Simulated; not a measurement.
# TiB2: a relaxation

Aim: for TiB2, relax the bulk.

Program: an electronic-structure code. Level of theory: DFT PBE+D3(BJ), scalar-relativistic, plane waves, PAW. These are calculated values, not measurements.

1 further run of the same task is left out (set aside as unsound or not needed).

**The experiment to reproduce.**

From a printed reference work, monograph, for a bulk crystal of TiB2: lattice constant a 3.028 Å; lattice constant c 3.228 Å.

How close the calculation comes is told below.

## (1) Starting point

Symmetry: P6/mmm, No. 191, hexagonal system. Conventional cell: a = 3.029 Å, b = 3.029 Å, c = 3.228 Å, α = 90.00°, β = 90.00°, γ = 120.00°. Around Ti (site symmetry 6/mmm) lie 12 B at 2.38 Å. B (site symmetry -6m2) is surrounded by 3 B at 1.75 Å and 6 Ti at 2.38 Å.

Structure file:

```
Ti B
1.0
     3.02920    0.00000    0.00000
    -1.51460    2.62336    0.00000
     0.00000    0.00000    3.22840
Ti B
1 2
Direct
  0.00000 0.00000 0.00000
  0.33333 0.66667 0.50000
  0.66667 0.33333 0.50000
```

Source of the structure: the Crystallography Open Database.

## (2) Quick check of gap, pressure and forces

input.yaml reads:

```yaml
crystal:
  lattice:
    - [3.0291982016, 0.0, 0.0]
    - [-1.5145991008, 2.6233625957, 0.0]
    - [0.0, 0.0, 3.2284]
  atoms:
    - { symbol: Ti, position: [0.0, 0.0, 0.0] }
    - { symbol: B, position: [0.3333333333, 0.6666666667, 0.5] }
    - { symbol: B, position: [0.6666666667, 0.3333333333, 0.5] }
basis:
  ecutwfc: 420
kpoints:
  mp_grid: { grid: [6, 6, 6] }
hamiltonian:
  xc: pbe
  dispersion: d3bj
scf:
  occupations: { method: gaussian, width: 0.1 }
output:
  forces: true
  stress: true
  eigenvalues: true
```

Command:

```console
dft run input.yaml --threads 4 --pin off --max-ram 12288MiB --backend cpu --events-out ev --progress --plain --runs-dir out
```

The log of the run (excerpt; [...] marks lines left out):

```text
Warning: RAYON_NUM_THREADS=4 ignored (pool sized by the plan → 4); use --threads N
[...]
Pseudopotentials: kind: paw
Pseudopotential: Ti, paw, valence charge 12, recommended cutoff 420 eV (normal), Ti.paw
Pseudopotential: B, paw, valence charge 3, recommended cutoff 420 eV (normal), B.paw
Functional definition: PBE
[...]
Crystal: 3 atoms, lattice volume = 25.655 Å³
Basis set: ecut = 420 eV, 503 PW (Γ), exchange–correlation on 48×48×48 points (8 copies of the dense FFT grid, shifted against one another)
Bands: 13, of which v1, the nominal top of the filled ones, is band 9 counted from 1 (8 counted from 0)
Symmetry: 24 space group operations
Space group: P6/mmm (ITA 191), of the structure as read, at distance tolerance 2.9e-5 Å
k-points: 28 of 216
[...]
SCF iter   1: F=—  HF=-2815.910112 eV  |F-HF|=—  |Δ(HF+E_count)|=         —  Δρ=3.72e-3  dr2=2.45e-3  ethr=1.77e-3  ⟨swp⟩=4.4  Hψ=1784  notcnv=0
[...]
SCF iter   6: F=-2815.909453 eV  HF=-2815.909453 eV  |F-HF|=5.91e-12  |Δ(HF+E_count)|=  2.80e-10  Δρ=2.61e-7  dr2=5.02e-12  ethr=4.87e-12  ⟨swp⟩=1.1  Hψ=969  notcnv=0
[...]
SCF converged after 6 iterations
Free energy (F): -2815.909453 eV
[...]
E sigma→0 (E₀):  -2815.906832 eV
Entropy (-TS):   -0.005242 eV (-1.747 meV/atom)
Fermi energy:    14.933766 eV
[...]
--- Forces (eV/Å), atoms counted from 1 ---
  atom   1  Ti     0.00000000     0.00000000     0.00000000
  atom   2  B      0.00000000    -0.00000000     0.00000000
  atom   3  B     -0.00000000     0.00000000     0.00000000
[...]
--- Stress (GPa, compression-positive) ---
       -6.699171       0.000000       0.000000
       -0.000000      -6.699171       0.000000
        0.000000       0.000000      -9.196461
  P = ⅓ Tr σ = -7.5316 GPa (-75.316 kbar)
--- Band table (eV; the first three rows and the last of 28) ---
  k-point 0: bands = ["-41.7542", "-18.1295", "-17.7913", "-17.7913", "1.6565", "12.5686", "12.5686", "12.8394", "13.0502", "17.0625", "17.0625", "18.8308", "18.8308"]
[...]
```

Wall time 1.3 s (4 threads of AMD EPYC 9R14 (Zen 4), shared host); peak memory 0.36 GiB.

From the probe: pressure -7.5 GPa, largest force 0.00 eV/Å, gap on this mesh none (metal). The gap decides the next run's mesh: 18×18×14 points.

## (3) Full relaxation

input.yaml, as its differences from that of step 2:

```diff
@@ -12,3 +12,3 @@
 kpoints:
-  mp_grid: { grid: [6, 6, 6] }
+  mp_grid: { grid: [18, 18, 14] }
 hamiltonian:
@@ -22 +22,6 @@
   eigenvalues: true
+relax:
+  adjacent_minimum: "off"
+  f_tol: 0.005
+  max_steps: 80
+  cell: { stress_tol: 0.05 }
```

Command:

```console
dft run input.yaml --threads 4 --pin off --max-ram 12288MiB --backend cpu --events-out ev --progress --plain --runs-dir out
```

The log of the run:

```text
Warning: RAYON_NUM_THREADS=4 ignored (pool sized by the plan → 4); use --threads N
Engine: dft, x86_64-unknown-linux-gnu
Pseudopotentials: kind: paw
Pseudopotential: Ti, paw, valence charge 12, recommended cutoff 420 eV (normal), Ti.paw
Pseudopotential: B, paw, valence charge 3, recommended cutoff 420 eV (normal), B.paw
Functional definition: PBE
  parameter kappa = 0.804
  parameter beta = 0.06672455060314922
  exchange = pbe_x(kappa = kappa, mu = beta*pi^2/3)
  correlation = pbe_c(beta = beta)
Crystal: 3 atoms, lattice volume = 25.655 Å³
Basis set: ecut = 420 eV, 503 PW (Γ), exchange–correlation on 48×48×48 points (8 copies of the dense FFT grid, shifted against one another)
Bands: 13, of which v1, the nominal top of the filled ones, is band 9 counted from 1 (8 counted from 0)
Symmetry: 24 space group operations
Space group: P6/mmm (ITA 191), of the structure as read, at distance tolerance 2.9e-5 Å
k-points: 296 of 4536
Non-local potential: Ti, projectors of the file, l = 0: 3, l = 1: 2, l = 2: 3, l = 3: 1
Non-local potential: B, projectors of the file, l = 0: 2, l = 1: 2, l = 2: 1
PAW form: soft (Blöchl's): semilocal exchange-correlation on the pseudo side does not see the compensation charge
PAW one-centre angular grid: Ti, 590 points (default); XC on 64 Gauss nodes
PAW one-centre angular grid: B, 110 points (default); XC on 64 Gauss nodes
Initial density: superposition of atomic densities (neutral atoms: chi_scale 0, normalization atom), corrected by the library's trained network
Initial wavefunctions: pseudopotential atomic-orbital guess
Functional: x = pbe(κ = 0.804, μ = 0.2195149727645171), c = pbe(β = 0.06672455060314922)
SCF iter   1: F=—  HF=-2815.953713 eV  |F-HF|=—  |Δ(HF+E_count)|=         —  Δρ=2.92e-3  dr2=1.72e-3  ethr=1.77e-3  ⟨swp⟩=4.4  Hψ=18870  notcnv=0
preconditioner: auto → none  [metal: Δε(μ)=0.017 eV  Ē_g=8.112 eV  σ=0.100 eV  W_gap=0.10  n_scr=8 (ndim 8)  ℏωp=23.2 eV  f_vac=0.000  D(μ)=0.34/eV (n_scr^D=0)  sad-step TF]
SCF iter   2: F=—  HF=-2815.953119 eV  |F-HF|=—  |Δ(HF+E_count)|=   5.93e-4  Δρ=1.58e-3  dr2=5.29e-4  ethr=9.56e-6  ⟨swp⟩=1.4  Hψ=6687  notcnv=0
SCF iter   3: F=—  HF=-2815.953013 eV  |F-HF|=—  |Δ(HF+E_count)|=   1.06e-4  Δρ=1.32e-4  dr2=4.16e-6  ethr=2.94e-6  ⟨swp⟩=2.8  Hψ=5972  notcnv=0
SCF iter   4: F=—  HF=-2815.953005 eV  |F-HF|=—  |Δ(HF+E_count)|=   8.37e-6  Δρ=2.61e-5  dr2=1.62e-7  ethr=2.31e-8  ⟨swp⟩=2.8  Hψ=6196  notcnv=0
iter 5 did not close the SCF: its close was put off for the readings that it lacked (scf_convergence_deferred on its scf_iter line)
SCF iter   5: F=-2815.953005 eV  HF=-2815.953005 eV  |F-HF|=1.42e-9  |Δ(HF+E_count)|=   2.22e-8  Δρ=3.53e-6  dr2=2.87e-9  ethr=9.02e-10  ⟨swp⟩=3.0  Hψ=6436  notcnv=0
SCF iter   6: F=-2815.953005 eV  HF=-2815.953005 eV  |F-HF|=2.59e-11  |Δ(HF+E_count)|=  3.54e-10  Δρ=5.27e-7  dr2=6.37e-11  ethr=1.60e-11  ⟨swp⟩=1.5  Hψ=11461  notcnv=0
SCF 1 converged in 6 iterations: F = -2815.953005 eV  dr2 = 6.37e-11
relax step   1: F+E_penalty+E_count = -2815.95300507 eV  Δ(F+E_penalty+E_count) = +0.000e0 eV  max|allowed force component| = 1.480e-16 eV/Å  Δτ_max = 0.0000 Å  P = -7.826 GPa  Ω = 25.655 Å³  (6 SCF iters, dr2 threshold 1.00e-7 eV, accepted)
Crystal: 3 atoms, lattice volume = 25.022 Å³
Basis set: ecut = 420 eV, 479 PW (Γ), exchange–correlation on 48×48×48 points (8 copies of the dense FFT grid, shifted against one another)
Initial density: handed on by an earlier stage of this run
Initial wavefunctions: those handed on with the density
iter 1 solved again at ethr=4.84e-5 eV; its pass at ethr=3.10e-3 eV (dr2=8.71e-3 eV) is discarded
SCF iter   1: F=—  HF=-2815.974824 eV  |F-HF|=—  |Δ(HF+E_count)|=         —  Δρ=4.25e-3  dr2=8.22e-3  ethr=4.84e-5  ⟨swp⟩=1.0  Hψ=24085  notcnv=0
preconditioner: auto → none  [metal: Δε(μ)=0.005 eV  Ē_g=8.316 eV  σ=0.100 eV  W_gap=0.03  n_scr=8 (ndim 8)  ℏωp=23.5 eV  f_vac=0.000  D(μ)=0.35/eV (n_scr^D=0)]
SCF iter   2: F=—  HF=-2815.973102 eV  |F-HF|=—  |Δ(HF+E_count)|=   1.72e-3  Δρ=1.56e-3  dr2=1.09e-3  ethr=4.57e-5  ⟨swp⟩=1.9  Hψ=4165  notcnv=0
SCF iter   3: F=—  HF=-2815.972848 eV  |F-HF|=—  |Δ(HF+E_count)|=   2.55e-4  Δρ=1.39e-4  dr2=1.72e-6  ethr=6.06e-6  ⟨swp⟩=2.2  Hψ=4698  notcnv=0
SCF iter   4: F=—  HF=-2815.972847 eV  |F-HF|=—  |Δ(HF+E_count)|=   5.46e-7  Δρ=2.49e-5  dr2=8.58e-8  ethr=9.53e-9  ⟨swp⟩=2.8  Hψ=6432  notcnv=0
iter 5 did not close the SCF: its close was put off for the readings that it lacked (scf_convergence_deferred on its scf_iter line)
SCF iter   5: F=-2815.972847 eV  HF=-2815.972847 eV  |F-HF|=7.37e-10  |Δ(HF+E_count)|=  4.26e-10  Δρ=3.80e-6  dr2=2.29e-9  ethr=4.77e-10  ⟨swp⟩=2.1  Hψ=6063  notcnv=0
SCF iter   6: F=-2815.972847 eV  HF=-2815.972847 eV  |F-HF|=8.19e-12  |Δ(HF+E_count)|=  9.60e-11  Δρ=4.76e-7  dr2=2.07e-11  ethr=1.27e-11  ⟨swp⟩=1.1  Hψ=11671  notcnv=0
SCF 2 converged in 6 iterations: F = -2815.972847 eV  dr2 = 2.07e-11
relax step   2: F+E_penalty+E_count = -2815.97284703 eV  Δ(F+E_penalty+E_count) = -1.984e-2 eV  max|allowed force component| = 3.207e-16 eV/Å  Δτ_max = 0.0000 Å  P = -1.831 GPa  Ω = 25.022 Å³  energy of the carried Pulay correction = +8.607e-4 eV  (6 SCF iters, dr2 threshold 3.00e-7 eV, accepted)
Crystal: 3 atoms, lattice volume = 24.845 Å³
Basis set: ecut = 420 eV, 467 PW (Γ), exchange–correlation on 48×48×48 points (8 copies of the dense FFT grid, shifted against one another)
iter 1 solved again at ethr=9.19e-6 eV; its pass at ethr=3.10e-3 eV (dr2=1.65e-3 eV) is discarded
SCF iter   1: F=—  HF=-2815.974594 eV  |F-HF|=—  |Δ(HF+E_count)|=         —  Δρ=2.04e-3  dr2=1.67e-3  ethr=9.19e-6  ⟨swp⟩=1.0  Hψ=22594  notcnv=0
preconditioner: auto → none  [metal: Δε(μ)=0.030 eV  Ē_g=8.328 eV  σ=0.100 eV  W_gap=0.17  n_scr=8 (ndim 8)  ℏωp=23.6 eV  f_vac=0.000  D(μ)=0.34/eV (n_scr^D=0)]
SCF iter   2: F=—  HF=-2815.974242 eV  |F-HF|=—  |Δ(HF+E_count)|=   3.53e-4  Δρ=7.55e-4  dr2=2.35e-4  ethr=9.19e-6  ⟨swp⟩=1.8  Hψ=4108  notcnv=0
SCF iter   3: F=—  HF=-2815.974180 eV  |F-HF|=—  |Δ(HF+E_count)|=   6.14e-5  Δρ=4.92e-5  dr2=2.28e-7  ethr=1.31e-6  ⟨swp⟩=2.3  Hψ=4932  notcnv=0
iter 4 did not close the SCF: its close was put off for the readings that it lacked (scf_convergence_deferred on its scf_iter line)
SCF iter   4: F=-2815.974181 eV  HF=-2815.974181 eV  |F-HF|=3.70e-9  |Δ(HF+E_count)|=   1.60e-7  Δρ=8.13e-6  dr2=9.02e-9  ethr=1.27e-9  ⟨swp⟩=2.3  Hψ=5423  notcnv=0
iter 5 did not close the SCF: its close was put off for the readings that it lacked (scf_convergence_deferred on its scf_iter line)
SCF iter   5: F=-2815.974181 eV  HF=-2815.974181 eV  |F-HF|=7.19e-11  |Δ(HF+E_count)|=   1.03e-9  Δρ=9.57e-7  dr2=1.11e-10  ethr=5.01e-11  ⟨swp⟩=2.0  Hψ=6175  notcnv=0
SCF iter   6: F=-2815.974181 eV  HF=-2815.974181 eV  |F-HF|=0.00e0  |Δ(HF+E_count)|=  2.73e-12  Δρ=1.63e-7  dr2=2.98e-12  ethr=1.00e-12  ⟨swp⟩=1.1  Hψ=11850  notcnv=0
SCF 3 converged in 6 iterations: F = -2815.974181 eV  dr2 = 2.98e-12
relax step   3: F+E_penalty+E_count = -2815.97418054 eV  Δ(F+E_penalty+E_count) = -1.334e-3 eV  max|allowed force component| = 1.480e-16 eV/Å  Δτ_max = 0.0000 Å  P = +0.250 GPa  Ω = 24.845 Å³  energy of the carried Pulay correction = +1.121e-3 eV  (6 SCF iters, dr2 threshold 3.00e-7 eV, accepted)
Crystal: 3 atoms, lattice volume = 24.860 Å³
iter 1 solved again at ethr=2.50e-7 eV; its pass at ethr=3.10e-3 eV (dr2=4.50e-5 eV) is discarded
SCF iter   1: F=—  HF=-2815.974248 eV  |F-HF|=—  |Δ(HF+E_count)|=         —  Δρ=3.74e-4  dr2=4.77e-5  ethr=2.50e-7  ⟨swp⟩=2.4  Hψ=24283  notcnv=0
preconditioner: auto → none  [metal: Δε(μ)=0.032 eV  Ē_g=8.302 eV  σ=0.100 eV  W_gap=0.18  n_scr=8 (ndim 8)  ℏωp=23.6 eV  f_vac=0.000  D(μ)=0.34/eV (n_scr^D=0)]
SCF iter   2: F=—  HF=-2815.974236 eV  |F-HF|=—  |Δ(HF+E_count)|=   1.18e-5  Δρ=1.33e-4  dr2=6.21e-6  ethr=2.50e-7  ⟨swp⟩=1.8  Hψ=4155  notcnv=0
iter 3 did not close the SCF: its close was put off for the readings that it lacked (scf_convergence_deferred on its scf_iter line)
SCF iter   3: F=-2815.974234 eV  HF=-2815.974234 eV  |F-HF|=2.17e-8  |Δ(HF+E_count)|=   1.70e-6  Δρ=1.21e-5  dr2=3.30e-8  ethr=3.45e-8  ⟨swp⟩=2.1  Hψ=4450  notcnv=0
iter 4 did not close the SCF: its close was put off for the readings that it lacked (scf_convergence_deferred on its scf_iter line)
SCF iter   4: F=-2815.974234 eV  HF=-2815.974234 eV  |F-HF|=2.51e-10  |Δ(HF+E_count)|=   1.03e-8  Δρ=2.76e-6  dr2=6.25e-10  ethr=1.84e-10  ⟨swp⟩=2.1  Hψ=5343  notcnv=0
iter 5 did not close the SCF: its close was put off for the readings that it lacked (scf_convergence_deferred on its scf_iter line)
SCF iter   5: F=-2815.974234 eV  HF=-2815.974234 eV  |F-HF|=1.82e-12  |Δ(HF+E_count)|=  3.33e-10  Δρ=5.51e-7  dr2=3.88e-11  ethr=3.47e-12  ⟨swp⟩=2.4  Hψ=5760  notcnv=0
SCF iter   6: F=-2815.974234 eV  HF=-2815.974234 eV  |F-HF|=4.55e-13  |Δ(HF+E_count)|=  1.18e-11  Δρ=3.65e-8  dr2=2.00e-13  ethr=1.00e-12  ⟨swp⟩=1.0  Hψ=8916  notcnv=0
SCF 4 converged in 6 iterations: F = -2815.974234 eV  dr2 = 2.00e-13
relax step   4: F+E_penalty+E_count = -2815.97423426 eV  Δ(F+E_penalty+E_count) = -5.372e-5 eV  max|allowed force component| = 1.234e-16 eV/Å  Δτ_max = 0.0000 Å  P = +0.011 GPa  Ω = 24.860 Å³  energy of the carried Pulay correction = +1.095e-3 eV  (6 SCF iters, dr2 threshold 3.00e-7 eV, accepted)
Initial wavefunctions: pseudopotential atomic-orbital guess (no wavefunctions were taken with the density)
iter 1 solved again at ethr=2.06e-9 eV; its pass at ethr=3.10e-3 eV (dr2=3.70e-7 eV) is discarded
SCF iter   1: F=—  HF=-2815.973250 eV  |F-HF|=—  |Δ(HF+E_count)|=         —  Δρ=8.35e-5  dr2=2.25e-7  ethr=2.06e-9  ⟨swp⟩=3.1  Hψ=30444  notcnv=0
preconditioner: auto → none  [metal: Δε(μ)=0.033 eV  Ē_g=8.306 eV  σ=0.100 eV  W_gap=0.18  n_scr=8 (ndim 8)  ℏωp=23.6 eV  f_vac=0.000  D(μ)=0.34/eV (n_scr^D=0)]
SCF iter   2: F=—  HF=-2815.973250 eV  |F-HF|=—  |Δ(HF+E_count)|=   2.88e-7  Δρ=4.20e-5  dr2=4.74e-8  ethr=1.25e-9  ⟨swp⟩=2.1  Hψ=5330  notcnv=0
SCF iter   3: F=—  HF=-2815.973250 eV  |F-HF|=—  |Δ(HF+E_count)|=   2.23e-7  Δρ=2.74e-6  dr2=2.92e-10  ethr=2.63e-10  ⟨swp⟩=2.0  Hψ=5260  notcnv=0
iter 4 did not close the SCF: its close was put off for the readings that it lacked (scf_convergence_deferred on its scf_iter line)
SCF iter   4: F=-2815.973250 eV  HF=-2815.973250 eV  |F-HF|=7.28e-12  |Δ(HF+E_count)|=  8.99e-10  Δρ=2.23e-7  dr2=7.23e-12  ethr=1.62e-12  ⟨swp⟩=2.5  Hψ=6055  notcnv=0
iter 5 did not close the SCF: its close was put off for the readings that it lacked (scf_convergence_deferred on its scf_iter line)
SCF iter   5: F=-2815.973250 eV  HF=-2815.973250 eV  |F-HF|=9.09e-13  |Δ(HF+E_count)|=  1.82e-12  Δρ=3.69e-8  dr2=1.59e-13  ethr=1.00e-12  ⟨swp⟩=1.0  Hψ=3848  notcnv=0
iter 6 did not close the SCF: its close was put off for the readings that it lacked (scf_convergence_deferred on its scf_iter line)
SCF iter   6: F=-2815.973250 eV  HF=-2815.973250 eV  |F-HF|=4.55e-13  |Δ(HF+E_count)|=  4.55e-13  Δρ=7.36e-9  dr2=8.77e-15  ethr=1.00e-12  ⟨swp⟩=1.0  Hψ=3848  notcnv=0
iter 7 did not close the SCF: its close was put off for the readings that it lacked (scf_convergence_deferred on its scf_iter line)
SCF iter   7: F=-2815.973250 eV  HF=-2815.973250 eV  |F-HF|=0.00e0  |Δ(HF+E_count)|=  4.55e-13  Δρ=1.46e-9  dr2=5.24e-16  ethr=1.00e-12  ⟨swp⟩=1.0  Hψ=3848  notcnv=0
SCF iter   8: F=-2815.973250 eV  HF=-2815.973250 eV  |F-HF|=4.55e-13  |Δ(HF+E_count)|=  4.55e-13  Δρ=2.96e-10  dr2=2.04e-17  ethr=1.00e-12  ⟨swp⟩=1.9  Hψ=9667  notcnv=0
SCF 5 converged in 8 iterations: F = -2815.973250 eV  dr2 = 2.04e-17
relax step   5: F+E_penalty+E_count = -2815.97325027 eV  Δ(F+E_penalty+E_count) = +9.840e-4 eV  max|allowed force component| = 1.234e-16 eV/Å  Δτ_max = 0.0000 Å  P = -0.033 GPa  Ω = 24.860 Å³  stress off target by 4.53e-2 GPa  SCF on the basis re-selected at this cell (its energy is not comparable with the rows above)  (8 SCF iters)
basis re-selected at this cell: Δ(F+E_penalty+E_count) = +9.840e-4 eV, ΔP = -0.044 GPa vs the last step (what re-selecting the basis moved, of the pressure what is left beyond the Pulay correction that the steps carried, after the strain that the cell walked since its last selection, with what the two solves' SCF thresholds leave and, on support functions, any second-order correction that the steps lacked; it is no measure of the basis error at this ecutwfc). This SCF's stress stands 4.53e-2 GPa from its target on what of the cell is left free (relax.cell.stress_tol is 5.00e-2 GPa) and its largest allowed force component is 1.23e-16 eV/Å (relax.f_tol is 5.00e-3 eV/Å): within both
SCF converged after 8 iterations
Free energy (F): -2815.973250 eV
Harris-Foulkes:  -2815.973250 eV  (|F-HF|=4.55e-13)
Internal energy: -2815.971554 eV  (E = F + TS)
E sigma→0 (E₀):  -2815.972402 eV
Entropy (-TS):   -0.001696 eV (-0.565 meV/atom)
Fermi energy:    15.736950 eV
--- Per-component energies (eV) ---
  E_band       = -84.528500
  E_kinetic    = 378.632832
  E_local      = -769.169724  (includes V_loc(G=0)·N_el)
  E_nonlocal   = 28.981803
  E_hartree    = 328.562877
  E_xc         = -165.924244
  E_vxc        = -203.891766  (∫ρ·V_xc dr)
  E_paw        = -1204.844084  (= ΣΔE_a)
  E_vpaw       = -176.207511  (= ΣTr[D̂ρ^β])
  E_aug_tail   = 0.000111  (compensation charges beyond the density's cutoff)
  E_ewald      = -1410.911998
  E_disp       = -1.299127  (pairwise vdW)
  E_smearing   = -0.001696  (= −TS)
  E_closure    = 0.000000  (closes the sum)
  Σ components = -2815.973250   (vs F -2815.973250, Δ=0.00e0)
--- Forces (eV/Å), atoms counted from 1 ---
  atom   1  Ti     0.00000000     0.00000000     0.00000000
  atom   2  B      0.00000000    -0.00000000     0.00000000
  atom   3  B     -0.00000000     0.00000000     0.00000000
  max |Σ_I F_I| component: 1.85e-17 eV/Å
--- Stress (GPa, compression-positive) ---
       -0.045278       0.000000       0.000000
        0.000000      -0.045278       0.000000
        0.000000       0.000000      -0.008076
  P = ⅓ Tr σ = -0.0329 GPa (-0.329 kbar)
--- Band table (eV; the first three rows and the last of 296) ---
  k-point 0: bands = ["-41.1458", "-17.5097", "-17.1835", "-17.1835", "2.0093", "12.9730", "12.9730", "13.4172", "13.5136", "17.6838", "17.6838", "19.5322", "19.5322"]
  k-point 1: bands = ["-41.1449", "-17.5216", "-17.1826", "-17.1826", "2.0811", "12.5391", "13.0287", "13.0287", "14.3218", "17.4896", "17.4896", "19.4059", "19.4059"]
  k-point 2: bands = ["-41.1424", "-17.5547", "-17.1799", "-17.1799", "2.2911", "11.5671", "13.1955", "13.1955", "15.1022", "17.0436", "17.0436", "19.0480", "19.0480"]
  k-point 295: bands = ["-41.0596", "-17.6243", "-17.4611", "-17.4611", "6.9833", "6.9833", "9.9016", "12.4609", "12.4609", "18.3531", "20.1747", "20.1747", "20.3868"]
--- Relaxed structure (4 steps of the walk, 4 accepted, 1 SCFs on fresh bases) ---
  F+E_penalty+E_count = -2815.97325027 eV   max|allowed force component| = 1.234e-16 eV/Å   (the final SCF, on the basis selected at the relaxed cell)
  cell:  # Å, volume = 24.8602 Å³
    - [3.0037282598919712, 0.0, 0.0]
    - [-1.5018641299459856, 2.6013049791316734, 0.0]
    - [0.0, 0.0, 3.1816550693917804]
  atoms:
    - { symbol: Ti, position: [1.9700089996058266e-35, 4.078586322654135e-36, 0.0] }
    - { symbol: B, position: [0.3333333333333333, 0.6666666666666666, 0.5] }
    - { symbol: B, position: [0.6666666666666666, 0.3333333333333333, 0.5] }
```

Wall time 5 s (4 threads of AMD EPYC 9R14 (Zen 4), shared host); peak memory 0.49 GiB.

The steps of the relaxation:

| step | energy from step 1 (eV/cell) | largest force component (eV/Å) | pressure (GPa) | volume (Å³) |
| --- | --- | --- | --- | --- |
| 1 | 0.0000 | 0.0000 | -7.83 | 25.66 |
| 2 | -0.0198 | 0.0000 | -1.83 | 25.02 |
| 3 | -0.0212 | 0.0000 | 0.25 | 24.84 |
| 4 | -0.0212 | 0.0000 | 0.01 | 24.86 |
| 5 | -0.0202 | 0.0000 | -0.03 | 24.86 |

Step 1 is the start. Step 5 repeats the geometry before it on a plane-wave basis chosen anew for that cell, so its energy need not be comparable with the rows above.

|  | before | after | change |
| --- | --- | --- | --- |
| a (Å) | 3.029 | 3.004 | -0.8 % |
| b (Å) | 3.029 | 3.004 | -0.8 % |
| c (Å) | 3.228 | 3.182 | -1.4 % |
| volume (Å³/atom) | 8.55 | 8.29 | -3.1 % |
| shortest distance (Å) | 1.749 | 1.734 | -0.8 % |
| space group (0.01 Å) | P6/mmm | P6/mmm | same |

Forces and stress were held to the start's 24 operations: a distortion of lower symmetry was not tested.

## (4) Results

| quantity | value |
| --- | --- |
| bulk: relaxed cell | a = 3.004 Å, b = 3.004 Å, c = 3.182 Å, α = 90.00°, β = 90.00°, γ = 120.00° |
| bulk: space group (0.01 Å) | P6/mmm (No. 191) |
| bulk: volume | 8.29 Å³/atom |

What this shows: The bulk's relaxed volume is 3.1 % smaller than at the start. That is more than thermal expansion of the reported cell explains. A measured lattice constant a of TiB2 is 3.028 Å (a printed reference work, monograph); the calculated 3.004 Å misses it by -0.8 %. A measured lattice constant c of TiB2 is 3.228 Å (a printed reference work, monograph); the calculated 3.182 Å misses it by -1.4 %. That is the cell relaxed with PBE+D3(BJ), without thermal expansion or zero-point motion.
